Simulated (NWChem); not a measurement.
# LiH (SMILES [LiH]) at 6 levels

Wanted: a comparison of 6 runs (HF/3-21G, HF/def2-TZVP, TPSSh/6-311+G**, B2PLYP/cc-pVTZ, BHLYP/cc-pVTZ, TPSS/cc-pVTZ) of LiH. 

The calculation is run with NWChem 7.3.0.

1 further run of the same task is left out (set aside as unsound or not needed).

**Experimental background.**

Lithium hydride, LiH, free molecule: measured properties

For the X ¹Σ⁺ ground state, reference works give an equilibrium bond length of 1.596 Å [7], with 1.59535 Å [9] and 1.60 Å [10] as further compiled values. The harmonic wavenumber ω_e is 1405.6 cm⁻¹ [7] or 1405.7 cm⁻¹ [6], and the rotational constant B_e is 7.514 cm⁻¹ [7]. Taken with the bond length, this B_e fits ⁷LiH. A rotational constant given simply as B, 7.51 cm⁻¹ [8], matches B_e and not the slightly smaller constant of the vibrational ground level.

The compiled dipole moments are 5.884 D [11], 5.88 D [10] and −5.882 D [12]. The last follows a convention in which a positive sign would put the negative charge on lithium [12], so its minus sign means Li⁺H⁻.

Three lines of the A ¹Σ⁺ – X ¹Σ⁺ system of ⁷LiH were measured by laser-induced fluorescence in a cold supersonic beam, with lithium supplied by laser ablation [5]. From v″ = 0 to v′ = 3, R(0) lies at 805798.1 GHz and R(1) at 805702.4 GHz; from v″ = 1 to v′ = 6, R(0) lies at 797837.6 GHz [5]. The wavemeter's absolute accuracy was ±0.6 GHz, and the frequencies agree with earlier tabulated ones or, for untabulated lines, with values from Dunham coefficients [5]. Each is a transition between single rovibrational levels, to be compared with a calculated level difference and not with a vertical excitation energy.

The compiled energy for dissociation into gaseous atoms is 56 kcal/mol at 0 K [3], and the bond enthalpy at 298 K is 56.91 ± 0.01 kcal/mol [1]. The zero-point energy, about 2 kcal/mol, has to be added to the 0 K value before it is compared with a calculated well depth. The standard enthalpy of formation of the gas is 139.2 kJ/mol [15], which is consistent with the 298 K bond enthalpy.

The compiled electron affinity is 0.342 ± 0.012 eV [4]. Two further compiled values belong to the deuterated molecule, LiD: a first ionization energy of 7.7 ± 0.1 eV [13], and a quadrupole coupling eqQ at the deuteron of 0.033 ± 0.001 MHz, from molecular beam resonance [14]. The isotope shift of the ionization energy is well below the quoted uncertainty.

One compiled dissociation energy, 2.43 eV, is labelled as a room-temperature value [2]. The label is doubtful, since the figure matches the 0 K energy and falls below the 298 K enthalpy.

Sources

[1] a printed reference work, on ionic radii and diatomic bond strengths tables
[2] a printed reference work, on covalent bonding in s-state diatomic molecules
[3] a printed reference work, on heats of formation and dissociation energies
[4] a printed reference work, on electron affinities of molecules and radicals
[5] "A supersonic beam of cold lithium hydride molecules" (2006, arXiv:physics/0612163)
[6] a printed reference work, on ab initio calculations of small molecule properties
[7] a printed reference work, on spectroscopic constants of diatomic molecules
[8] a printed reference work, on rotational energy levels and spectroscopy of linear molecules
[9] a printed reference work, on spectroscopic constants of diatomic molecules
[10] a printed reference work, on bond lengths and dipole moments of small molecules
[11] a printed reference work, on electric dipole moments of small molecules
[12] a printed reference work, on semiempirical orbital calculations compared with observed diatomic molecules
[13] a printed reference work, on gas-phase ionization energies and ion formation enthalpies
[14] a printed reference work, on hyperfine interactions from molecular beam resonance spectroscopy
[15] a printed reference work, on thermodynamic formation data for lead, lithium, magnesium compounds

This is context; the session makes no direct comparison.

### Step 1. The system as given

LiH has 2 atoms, charge 0, and is taken as a singlet. As SMILES, `[LiH]`. The bond length is the measured one.

Bond lengths: Li1–H2 1.596 Å.

### Step 2. Energy and forces at HF/3-21G (run 1)

File hli.nw:

```
start hli
title "HLi"
memory 2200 mb

geometry noautosym nocenter noautoz
  Li       0.000000       0.000000       0.000000
  H        0.000000       0.000000       1.595700
end

basis spherical bse
  * library 3-21G
end

scf
  thresh 1e-08
  maxiter 80
  print low
end

task scf gradient
```

Run with:

```console
nwchem hli.nw > hli.out
```

Output:

```text
[...]
  functions       =    11
[...]
  wavefunction    = RHF
[...]
         Total SCF energy =     -7.929594574582
      One-electron energy =    -12.400909358408
      Two-electron energy =      3.476433699036
 Nuclear repulsion energy =      0.994881084790
        Time for solution =      0.0s
[...]
                         RHF ENERGY GRADIENTS
    atom               coordinates                        gradient
                 x          y          z           x          y          z
   1 Li      0.000000   0.000000   0.000000   -0.000000   0.000000   0.006074
   2 H       0.000000   0.000000   3.015436    0.000000  -0.000000  -0.006074
 Task  times  cpu:        0.1s     wall:        0.1s
 Total times  cpu:        0.1s     wall:        0.1s
```

Run time: 0.6 s. Hardware: 1 thread of Intel Xeon Platinum 8259CL at 2.50GHz (Skylake/Cascade Lake), shared host; peak memory 0.099 GiB.

### Step 3. Energy and forces at HF/def2-TZVP (run 2)

File mymol.nw:

```
start mymol
title "HLi hf"
memory total 2200 mb

geometry noautosym nocenter noautoz
   Li     0.000000     0.000000     0.000000
   H      0.000000     0.000000     1.595700
end

basis "ao basis" spherical bse
   * library def2-TZVP
end

scf
   singlet
   rhf
   thresh 1e-08
   maxiter 80
end

task scf gradient
```

Run with:

```console
nwchem mymol.nw > mymol.out
```

Output:

```text
[...]
  functions       =    20
[...]
  wavefunction    = RHF
[...]
         Total SCF energy =     -7.985172181092
      One-electron energy =    -12.456632874668
      Two-electron energy =      3.476579608785
 Nuclear repulsion energy =      0.994881084790
        Time for solution =      0.1s
[...]
                         RHF ENERGY GRADIENTS
    atom               coordinates                        gradient
                 x          y          z           x          y          z
   1 Li      0.000000   0.000000   0.000000    0.000000  -0.000000   0.001064
   2 H       0.000000   0.000000   3.015436   -0.000000   0.000000  -0.001064
[...]
```

Wall time 0.7 s (1 thread of Intel Xeon Platinum 8259CL at 2.50GHz (Skylake/Cascade Lake), shared host); peak memory 0.1 GiB.

Runs 3 to 5 aren't shown in full; the table further down has their settings and results.

### Step 4. Energy and forces at TPSS/cc-pVTZ (run 6)

File work.nw:

```
start work
memory total 2200 mb
geometry units angstrom noautosym nocenter noautoz
  Li       0.000000       0.000000       0.000000
  H        0.000000       0.000000       1.595700
end
basis spherical bse
  * library cc-pVTZ
end
dft
  xc xtpss03 ctpss03
  grid xfine
  convergence energy 1e-08
  maxiter 100
  mulliken
  print medium
end
task dft gradient
```

Run with:

```console
nwchem work.nw > work.out
```

Output:

```text
[...]
          Wavefunction type:  closed shell.
          No. of atoms     :     2
          No. of electrons :     4
[...]
          Charge           :     0
          Spin multiplicity:     1
[...]
          AO basis - number of functions:    44
[...]
              XC Information
              --------------
                  TPSS metaGGA Exchange Functional  1.000
             TPSS03 metaGGA Correlation Functional  1.000
[...]
 d= 0,ls=0.0,diis     1     -8.0759662837 -9.07D+00  8.40D-03  2.51D-02     0.7
[...]
 d= 0,ls=0.0,diis     6     -8.0825049151 -8.25D-09  1.37D-06  2.11D-09     3.5
         Total DFT energy =       -8.082504915105
      One electron energy =      -12.471141450907
           Coulomb energy =        5.633098620916
    Exchange-Corr. energy =       -2.239343169904
 Nuclear repulsion energy =        0.994881084790
[...]
      Total Density - Mulliken Population Analysis
     ---------------------------------------------
    Atom       Charge   Shell Charges
 -----------   ------   -------------------------------------------------------
    1 Li   3     2.89   2.00 -0.02  0.41  0.13  0.17  0.14  0.01  0.02  0.02  0.01
    2 H    1     1.11   0.21  0.54  0.36  0.00  0.00  0.00
[...]
  wavefunction    = closed shell
                         DFT ENERGY GRADIENTS
    atom               coordinates                        gradient
                 x          y          z           x          y          z
   1 Li      0.000000   0.000000   0.000000    0.000000   0.000000   0.000142
   2 H       0.000000   0.000000   3.015436   -0.000000  -0.000000  -0.000142
[...]
```

Run time: 5.7 s. Hardware: 1 thread of Intel Xeon Platinum 8259CL at 2.50GHz (Skylake/Cascade Lake), shared host; peak memory 0.12 GiB.

### Step 5. All runs side by side

| run | level | iteration cap | module | energy (Eh) | largest force (eV/Å) | wall time |
| --- | --- | --- | --- | --- | --- | --- |
| 1 | HF/3-21G | 80 | scf | -7.929595 | 0.312 | 0.6 s |
| 2 | HF/def2-TZVP | 80 | scf | -7.985172 | 0.055 | 0.7 s |
| 3 | TPSSh/6-311+G** | 100 | dft | -8.080366 | 0.007 | 3.9 s |
| 4 | B2PLYP/cc-pVTZ | 100 | dft | -8.061465 | – | 3.9 s |
| 5 | BHLYP/cc-pVTZ | 100 | dft | -8.072497 | 0.078 | 4.8 s |
| 6 | TPSS/cc-pVTZ | 100 | dft | -8.082505 | 0.007 | 5.7 s |

### Step 6. Summary of results

| quantity | value |
| --- | --- |
| run 6: total energy | -8.08250 Eh |
| run 6: dipole moment | 5.72 D |
| run 6: HOMO energy | -4.49 eV |
| run 6: LUMO energy | -1.45 eV |
| run 6: HOMO–LUMO gap | 3.04 eV |
| run 6: largest force on an atom | 0.007 eV/Å |

In words: Over runs 2, 4, 5, 6 the dipole moment (its size) runs from 5.72 D (TPSS/cc-pVTZ) to 6.05 D (HF/def2-TZVP). The two ends differ in method and basis. Over runs 2, 5, 6 the HOMO–LUMO gap runs from 3.04 eV (TPSS/cc-pVTZ) to 8.46 eV (HF/def2-TZVP). Totals of different functionals can't be ranked against each other. All runs together took 20 s, the longest 5.7 s.
